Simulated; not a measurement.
# MnSe (Fm-3m): from the first guess to the electronic structure, part 2 of 2

Aim: bring MnSe (Fm-3m) to zero pressure, then compute its bands, density of states and charges.

DFT PBE, scalar-relativistic, plane waves, PAW. The steps go on from the part before. Spin polarisation is switched off on purpose; where the compound carries moments, volume, stiffness and gap are then not the real material's.

## Step 8: The electronic structure

The COD entry's cell or inner coordinates are ideal or old and differ from later refinements, so a difference from it is no clean test against experiment.

Contents of input.yaml:

```yaml
crystal:
  lattice:
    - [0.0, 2.4810235067, 2.4810235067]
    - [2.4810235067, 0.0, 2.4810235067]
    - [2.4810235067, 2.4810235067, 0.0]
  atoms:
    - { symbol: Mn, position: [0.0, 0.0, 0.0] }
    - { symbol: Se, position: [0.5, 0.5, 0.5] }
basis:
  ecutwfc: 420
  ecutrho_ratio: 4
kpoints:
  mp_grid: { grid: [12, 12, 12] }
  band_path:
    path:
      - [[0.0, 0.0, 0.0], [0.5, 0.0, 0.5], [0.625, 0.25, 0.625]]
      - [[0.375, 0.375, 0.75], [0.0, 0.0, 0.0], [0.5, 0.5, 0.5], [0.5, 0.25, 0.75], [0.5, 0.0, 0.5]]
    npoints: 14
hamiltonian:
  xc: pbe
scf:
  occupations: { method: gaussian, width: 0.05 }
  n_extra_bands: 11
output:
  forces: true
  stress: true
  eigenvalues: true
  populations: true
  dos: { projected: true, de: 0.02, nscf_kmesh: { grid: [18, 18, 18] } }
  bader: true
```

On the command line:

```
dft run input.yaml --threads 1 --pin off --max-ram 2560MiB --backend cpu --events-out ev --progress --plain --runs-dir out
```

Log:

```text
Warning: RAYON_NUM_THREADS=1 ignored (pool sized by the plan → 1); use --threads N
scf.n_extra_bands = 11 over 16 filled bands (N_el = 31.0): the run solves 27 bands
Engine: dft, x86_64-unknown-linux-gnu
Pseudopotentials: kind: paw
Pseudopotential: Mn, paw, valence charge 15, recommended cutoff 420 eV (normal), Mn.paw
Pseudopotential: Se, paw, valence charge 16, recommended cutoff 420 eV (normal), Se.paw
Functional definition: PBE
  parameter kappa = 0.804
  parameter beta = 0.06672455060314922
  exchange = pbe_x(kappa = kappa, mu = beta*pi^2/3)
  correlation = pbe_c(beta = beta)
Crystal: 2 atoms, lattice volume = 30.544 Å³
Basis set: ecut = 420 eV, 609 PW (Γ), exchange–correlation on 48×48×48 points (8 copies of the dense FFT grid, shifted against one another)
Bands: 27, of which v1, the nominal top of the filled ones, is band 16 counted from 1 (15 counted from 0)
Symmetry: 48 space group operations
Space group: Fm-3m (ITA 225), of the structure as read, at distance tolerance 3.1e-5 Å
k-points: 72 of 1728
Non-local potential: Mn, projectors of the file, l = 0: 3, l = 1: 2, l = 2: 3, l = 3: 1
Non-local potential: Se, projectors of the file, l = 0: 2, l = 1: 2, l = 2: 3, l = 3: 1
PAW form: soft (Blöchl's): semilocal exchange-correlation on the pseudo side does not see the compensation charge
PAW one-centre angular grid: Mn, 590 points (default); XC on 64 Gauss nodes
PAW one-centre angular grid: Se, 590 points (default); XC on 64 Gauss nodes
Initial density: superposition of atomic densities (neutral atoms: chi_scale 0, normalization atom), corrected by the library's trained network
Initial wavefunctions: pseudopotential atomic-orbital guess
Functional: x = pbe(κ = 0.804, μ = 0.2195149727645171), c = pbe(β = 0.06672455060314922)
SCF iter   1: F=—  HF=-9367.007685 eV  |F-HF|=—  |Δ(HF+E_count)|=         —  Δρ=6.46e-3  dr2=1.28e-2  ethr=1.77e-3  ⟨swp⟩=4.4  Hψ=8229  notcnv=0  defer=39
preconditioner: auto → Kerker (q_TF=auto, 2.735 Å⁻¹)  [metal: Δε(μ)=0.007 eV  Ē_g=15.019 eV  σ=0.050 eV  W_gap=0.08  n_scr=14 (ndim 8)  ℏωp=24.2 eV  f_vac=0.000  D(μ)=13.34/eV (n_scr^D=338)]
SCF iter   2: F=—  HF=-9367.006718 eV  |F-HF|=—  |Δ(HF+E_count)|=   9.67e-4  Δρ=3.00e-3  dr2=3.07e-3  ethr=4.13e-5  ⟨swp⟩=2.0  Hψ=2705  notcnv=0  defer=206
SCF iter   3: F=—  HF=-9367.006420 eV  |F-HF|=—  |Δ(HF+E_count)|=   2.99e-4  Δρ=6.33e-4  dr2=1.58e-4  ethr=9.90e-6  ⟨swp⟩=1.0  Hψ=1657  notcnv=0  defer=206
SCF iter   4: F=—  HF=-9367.006410 eV  |F-HF|=—  |Δ(HF+E_count)|=   1.03e-5  Δρ=1.25e-4  dr2=3.78e-6  ethr=5.10e-7  ⟨swp⟩=1.1  Hψ=1663  notcnv=0  defer=206
SCF iter   5: F=—  HF=-9367.006401 eV  |F-HF|=—  |Δ(HF+E_count)|=   8.22e-6  Δρ=2.70e-5  dr2=2.91e-7  ethr=1.22e-8  ⟨swp⟩=2.4  Hψ=2637  notcnv=0  defer=206
SCF iter   6: F=-9367.006401 eV  HF=-9367.006401 eV  |F-HF|=2.76e-8  |Δ(HF+E_count)|=   2.72e-9  Δρ=1.22e-5  dr2=3.39e-8  ethr=3.23e-10  ⟨swp⟩=8.5  Hψ=10076  notcnv=0
SCF 1 converged in 6 iterations: F = -9367.006401 eV  dr2 = 3.39e-8
NSCF: frozen V_eff on 86 k-points
NSCF: frozen V_eff on 195 k-points
SCF converged after 6 iterations
Free energy (F): -9367.006401 eV
Harris-Foulkes:  -9367.006401 eV  (|F-HF|=2.76e-8)
Internal energy: -9366.989868 eV  (E = F + TS)
E sigma→0 (E₀):  -9366.998135 eV
Entropy (-TS):   -0.016533 eV (-8.266 meV/atom)
Fermi energy:    15.399546 eV
--- Per-component energies (eV) ---
  E_band       = -515.979983
  E_kinetic    = 429.566662
  E_local      = -3845.092899  (includes V_loc(G=0)·N_el)
  E_nonlocal   = -348.925952
  E_hartree    = 1790.216996
  E_xc         = -218.409752
  E_vxc        = -244.604510  (∫ρ·V_xc dr)
  E_paw        = -3215.508954  (= ΣΔE_a)
  E_vpaw       = -87.358505  (= ΣTr[D̂ρ^β])
  E_aug_tail   = -0.000533  (compensation charges beyond the density's cutoff)
  E_ewald      = -3958.835435
  E_smearing   = -0.016533  (= −TS)
  E_closure    = -0.000000  (closes the sum)
  Σ components = -9367.006401   (vs F -9367.006401, Δ=0.00e0)
--- Forces (eV/Å), atoms counted from 1 ---
  atom   1  Mn    -0.00000000    -0.00000000    -0.00000000
  atom   2  Se    -0.00000000     0.00000000    -0.00000000
  max |Σ_I F_I| component: 5.85e-30 eV/Å
--- Stress (GPa, compression-positive) ---
       -0.003373      -0.000000      -0.000000
        0.000000      -0.003373      -0.000000
       -0.000000       0.000000      -0.003373
  P = ⅓ Tr σ = -0.0034 GPa (-0.034 kbar)
--- Band table (eV; the first three rows and the last of 72) ---
  k-point 0: bands = ["-63.5145", "-33.4044", "-33.4044", "-33.3934", "-33.3934", "-33.3934", "-32.3234", "-32.3234", "-32.3234", "-0.6621", "14.0855", "14.0855", "14.0855", "14.2299", "14.2299", "14.2299", "14.2652", "14.2652", "19.6663", "25.6977", "25.7018", "25.7018", "25.7018", "29.4794", "29.4794", "29.4794", "29.9848"]
  k-point 1: bands = ["-63.5144", "-33.4052", "-33.4052", "-33.3934", "-33.3933", "-33.3933", "-32.3249", "-32.3227", "-32.3227", "-0.5696", "13.1310", "13.3540", "13.3540", "14.1721", "14.1721", "14.6117", "15.1751", "15.1751", "20.1998", "24.5142", "25.6579", "25.6579", "26.9460", "28.1486", "28.1486", "29.6689", "31.6508"]
  k-point 2: bands = ["-63.5141", "-33.4075", "-33.4075", "-33.3935", "-33.3931", "-33.3931", "-32.3287", "-32.3205", "-32.3205", "-0.3013", "11.6974", "12.5878", "12.5878", "14.3327", "14.3327", "14.8001", "16.1220", "16.1220", "21.0207", "23.8973", "25.1771", "25.1771", "27.4187", "27.4187", "27.7449", "30.6698", "33.7499"]
  k-point 71: bands = ["-63.5125", "-33.4121", "-33.4042", "-33.3928", "-33.3928", "-33.3908", "-32.3370", "-32.3370", "-32.3225", "1.5478", "9.6251", "9.6251", "10.3471", "15.0480", "15.0480", "15.3978", "15.4376", "15.7296", "22.2633", "23.7958", "24.1854", "24.1854", "31.7797", "31.7797", "32.6472", "35.0235", "37.6249"]
--- Löwdin populations: 2 sites ---
  site symbol       q [e]
     0     Mn     14.5860
     1     Se     16.2380
  spilling = 0.005678 (of n_electrons = 31.000000)
--- Bader charges: 2 sites ---
  site symbol  charge [e]  shift [e]
     0     Mn      0.7318     0.0021
     1     Se     -0.7318     0.0021
  estimated error of the sums over rays = 3.6e-4 e
```

Wall time 17 s (1 thread of Intel Xeon Platinum 8559C (Emerald Rapids), shared host); peak memory 0.42 GiB.

Read off: volume 15.272 Å³/atom, pressure 0.00 GPa, metallic.

Band energies at the corners of the path (eV from the Fermi level), the three nearest on each side:

```
point             filled           empty
    Γ  -1.17 -1.13 -1.13            4.27
    X    -0.67 0.00 0.00  0.51 2.37 6.96
    U  -4.01 -1.14 -0.16  0.11 0.36 0.73
    K  -4.01 -1.14 -0.16  0.11 0.36 0.73
    L  -4.28 -0.28 -0.28  0.09 3.23 3.23
    W   -0.35 -0.35 0.00  0.04 0.33 6.86
```


Bands that cross the Fermi level on the path (counted from 0), with the number of crossings: 15: 8, 16: 6, 17: 3.

The density of states, summed over windows 1 eV wide (Fermi level at zero):

```
from  to  total  Mn 3d  Se 4p
  -7  -6   1.30   0.13   1.01
  -6  -5   0.80   0.13   0.61
  -5  -4   2.10   0.66   1.38
  -4  -3   1.29   0.41   0.85
  -3  -2   0.26   0.12   0.13
  -2  -1   0.76   0.65   0.06
  -1   0   3.62   3.37   0.13
   0   1   3.56   2.93   0.40
   1   2   1.24   0.78   0.34
   2   3   0.80   0.41   0.30
   3   4   0.21   0.03   0.04
   4   5   0.55   0.03   0.05
   5   6   0.85   0.03   0.07
```

The projection uses the shells of the potentials' files: it has no valence p orbitals on Mn, so such weight is missing from the shares.

## Step 9: Summary of results

The summary covers parts 1 to 2. Changes of volume or cell count from the first structure of part 1.

| quantity | value |
| --- | --- |
| space group | Fm-3m (No. 225) |
| conventional cell | a = 4.962 Å, b = 4.962 Å, c = 4.962 Å, α = 90.00°, β = 90.00°, γ = 90.00° |
| volume | 15.272 Å³/atom |
| pressure | 0.00 GPa |
| gap | none (metal) |
| states at the Fermi level | about 4.7 (mean within 0.5 eV; 18 at the level itself) per eV per cell |
| Bader charges | Mn +0.73; Se -0.73 e |

**Reading.** From the first run shown, the volume went from 20.12 to 15.27 Å³/atom (-24.1 %) in 5 runs, where the pressure is zero within 0.01 GPa. Bands cross the Fermi level, so it is a metal at this level; the largest share of the states at the Fermi level is Mn 3d (89 % of the projected weight). The Bader partition leaves Mn most positive, at +0.73 e. Measured lattice constant a of MnSe: 5.464 Å (a printed reference work, data compilation). This calculation gives 4.962 Å (-9.2 %). The calculation is for 0 K without zero-point motion. Spin polarisation wasn't allowed in this run.
